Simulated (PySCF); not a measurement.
# CN (SMILES [C]#N) at USCS-MP2/cc-pVTZ

What is the vertical doublet–quartet gap of CN at USCS-MP2/cc-pVTZ? Input form: a Python script.

Program for the calculation: PySCF 2.14.0.

3 further runs of the same task are left out: 3 set aside as unsound or not needed.

**What is known from experiment.**

**Q: What is the bond length?**
A: Reference works give 1.1718 Å for the gas-phase molecule in its ²Σ ground state [1, 2]. This is the equilibrium separation, derived from molecular spectroscopy [1].

**Q: Where does the C–N stretch lie?**
A: The compiled harmonic wavenumber of gaseous ¹²C¹⁴N is 2068.705 cm⁻¹ [1], the value to set beside a harmonic calculation. Anharmonicity lowers the observed fundamental by roughly 26 cm⁻¹. A gas-phase fundamental of 2046.16 cm⁻¹, quoted from earlier work [4], lies only 22.5 cm⁻¹ below the harmonic value and so appears about 4 cm⁻¹ too high. In solid argon, infrared spectra place the band at 2044.4 cm⁻¹ [3, 4], and that of ¹³CN at 2002.2 cm⁻¹ [4]. These are fundamentals of the trapped radical, which the matrix may shift slightly from the gas.

**Q: What is known of electronic excitation, ionisation and electron attachment?**
A: Laser-induced fluorescence in acetonitrile or methane/nitrogen plasmas excites the B ²Σ⁺ ← X ²Σ⁺ transition at 387 nm [7]; this is a pump wavelength, not a measured absorption maximum. The compiled first ionisation energy is 14 eV [11], a rounded value. For the electron affinity, reference works give 3.82 eV [5] and 3.862 eV [6]; the second agrees with the accepted value, while the first is older and slightly low.

**Q: How strong is the bond, and what is the enthalpy of formation?**
A: The compiled dissociation energy D₀ is 755.6 kJ/mol [10], roughly 10 kJ/mol above the value now accepted. Compiled enthalpies of formation of the gas are 423 ± 4 kJ/mol [8] and, at 0 K, 456 ± 12 kJ/mol [9]. Both are old values, lying on either side of the roughly 440 kJ/mol now accepted, and the difference between them is far too large to come from temperature. None of these three energies is suited to a fine test.

Sources

[1] a printed reference work, on spectroscopic constants of diatomic molecules
[2] a printed reference work, on bond properties of heteronuclear diatomic molecules
[3] "Cyanides, Isocyanides, and Hydrides of Zn, Cd and Hg from Metal Atom and HCN Reactions: Matrix Infrared Spectra and Electronic Structure Calculations" (2021, doi:10.1002/cphc.202100011)
[4] "(Noble Gas) n ‐NC+ Molecular Ions in Noble Gas Matrices: Matrix Infrared Spectra and Electronic Structure Calculations" (2021, doi:10.1002/chem.202103142)
[5] a printed reference work, on molecular dipole moments, polarizabilities and electron affinities
[6] a printed reference work, on electron affinities and ionization of atoms and molecules
[7] a printed reference work, on laser-induced fluorescence detection of plasma species
[8] a printed reference work, on thermochemical and electrochemical data tables
[9] a printed reference work, on standard thermodynamic properties of substances
[10] a printed reference work, on spatial-energy parameters and molecular dissociation energies
[11] a printed reference work, on molecular orbital description of homonuclear diatomic molecules

This is context; the session makes no direct comparison.

## Step 1: Starting point

CN: 2 atoms, total charge 0, spin state doublet. SMILES: `[C]#N`. Geometry: relaxed at PBE0-D4/def2-TZVP.

Bond lengths: C1–N2 1.160 Å.

## Step 2: A single-point energy at USCS-MP2/cc-pVTZ

Contents of calc.py:

```python
from pyscf import gto, mp

mol = gto.M(
    atom='C 0.495600 -0.160400 0.255200; N -0.495600 0.160400 -0.255200',
    verbose=3,
    charge=0,
    basis='cc-pvtz',
    spin=1,
    max_memory=1860,
)

mf = mol.UHF()
mf.conv_tol = 1e-10
mf.kernel()
if not mf.converged:
    mf = mf.newton().run(mf.mo_coeff, mf.mo_occ)

pt = mp.MP2(mf, frozen=2).run()
e_tot = mf.e_tot + 1.2 * pt.e_corr_os + pt.e_corr_ss / 3
print('E = %.10f Eh' % e_tot)
```

On the command line:

```console
$ OMP_NUM_THREADS=1 python calc.py
```

The log of the run:

```text
converged SCF energy = -92.235279210047  <S^2> = 1.1113749  2S+1 = 2.3335594
E(UMP2) = -92.5121465609097  E_corr = -0.276867350862696
E(SCS-UMP2) = -92.5012783256832  E_corr = -0.265999115636232
E = -92.5012783257 Eh
```

Wall time 1.2 s (1 thread of Arm Neoverse V2, shared host); peak memory 0.13 GiB.

## Step 3: The quartet, same level

Contents of input.py:

```python
from pyscf import gto, scf, mp

mol = gto.M(
    atom='''
C        0.495600      -0.160400       0.255200
N       -0.495600       0.160400      -0.255200
''',
    charge=0,
    basis='cc-pvtz',
    max_memory=1860,
    spin=3,
    verbose=4,
)

mf = scf.UHF(mol)
mf.conv_tol = 1e-10
mf.kernel()
if not mf.converged:
    mf = mf.newton().run(mf.mo_coeff, mf.mo_occ)

pt = mp.MP2(mf, frozen=2).run()
e_final = mf.e_tot + 1.2 * pt.e_corr_os + pt.e_corr_ss / 3
print('Final energy', e_final)
```

On the command line:

```console
$ OMP_NUM_THREADS=1 python input.py
```

The log of the run:

```text
PySCF version 2.14.0

[INPUT] num. atoms = 2
[INPUT] num. electrons = 13
[INPUT] charge = 0
[INPUT] spin (= nelec alpha-beta = 2S) = 3
[INPUT] symmetry False subgroup None
[INPUT] Mole.unit = angstrom
[INPUT] Symbol           X                Y                Z      unit          X                Y                Z       unit  Magmom
[INPUT]  1 C      0.495600000000  -0.160400000000   0.255200000000 AA    0.936548267334  -0.303112070380   0.482258106989 Bohr   0.0
[INPUT]  2 N     -0.495600000000   0.160400000000  -0.255200000000 AA   -0.936548267334   0.303112070380  -0.482258106989 Bohr   0.0

nuclear repulsion = 19.1577415813587
number of shells = 18
number of NR pGTOs = 84
number of NR cGTOs = 60
basis = cc-pvtz
ecp = {}

******** <class 'pyscf.scf.uhf.UHF'> ********
method = UHF
initial guess = minao
damping factor = 0
level_shift factor = 0
DIIS = <class 'pyscf.scf.diis.CDIIS'>
diis_start_cycle = 1
diis_space = 8
diis_damp = 0
SCF conv_tol = 1e-10
SCF conv_tol_grad = None
SCF max_cycles = 50
direct_scf = True
direct_scf_tol = 1e-13
number electrons alpha = 8  beta = 5
Set gradient conv threshold to 1e-05
init E= -92.2512313289821

[... the frontier-level lines of each cycle are left out ...]


[... 74 lines left out ...]
converged SCF energy = -92.0562876886838  <S^2> = 3.8366794  2S+1 = 4.0431074
[... 1 line left out ...]
******** <class 'pyscf.mp.ump2.UMP2'> ********
nocc = (np.int64(6), np.int64(3)), nmo = (58, 58)
frozen orbitals 2
E(UMP2) = -92.2805679675423  E_corr = -0.224280278858527
E(SCS-UMP2) = -92.2724706840963  E_corr = -0.216182995412475
E_corr(same-spin) = -0.0611000067897211
E_corr(oppo-spin) = -0.163180272068806
Final energy -92.27247068409629
```

Wall time 1.1 s (1 thread of Arm Neoverse V2, shared host); peak memory 0.13 GiB.

## Step 4: Results

Level: USCS-MP2/cc-pVTZ, 2 core orbitals frozen.

| quantity | value |
| --- | --- |
| doublet: total energy | -92.50128 Eh |
| doublet: dipole moment (Hartree–Fock density) | 2.17 D |
| doublet: HOMO energy (Hartree–Fock orbitals) (highest over α and β) | -14.19 eV |
| doublet: LUMO energy (Hartree–Fock orbitals) (lowest over α and β) | -0.64 eV |
| doublet: correlation energy (2 core orbitals frozen) | -266.0 mEh |
| doublet: ⟨S²⟩ of the reference determinant | 1.111 |
| quartet: total energy | -92.27247 Eh |
| quartet: dipole moment (Hartree–Fock density) | 1.73 D |
| quartet: HOMO energy (Hartree–Fock orbitals) (highest over α and β) | -8.67 eV |
| quartet: LUMO energy (Hartree–Fock orbitals) (lowest over α and β) | -0.02 eV |
| quartet: correlation energy (2 core orbitals frozen) | -216.2 mEh |
| quartet: ⟨S²⟩ of the reference determinant | 3.837 |
| vertical energy of the quartet above the doublet | 6.226 eV |

**Reading.** At this shape the quartet lies 6.23 eV (601 kJ/mol) above the doublet. ⟨S²⟩ (doublet) is 1.11 where a pure doublet has 0.75: the reference is spin-contaminated.
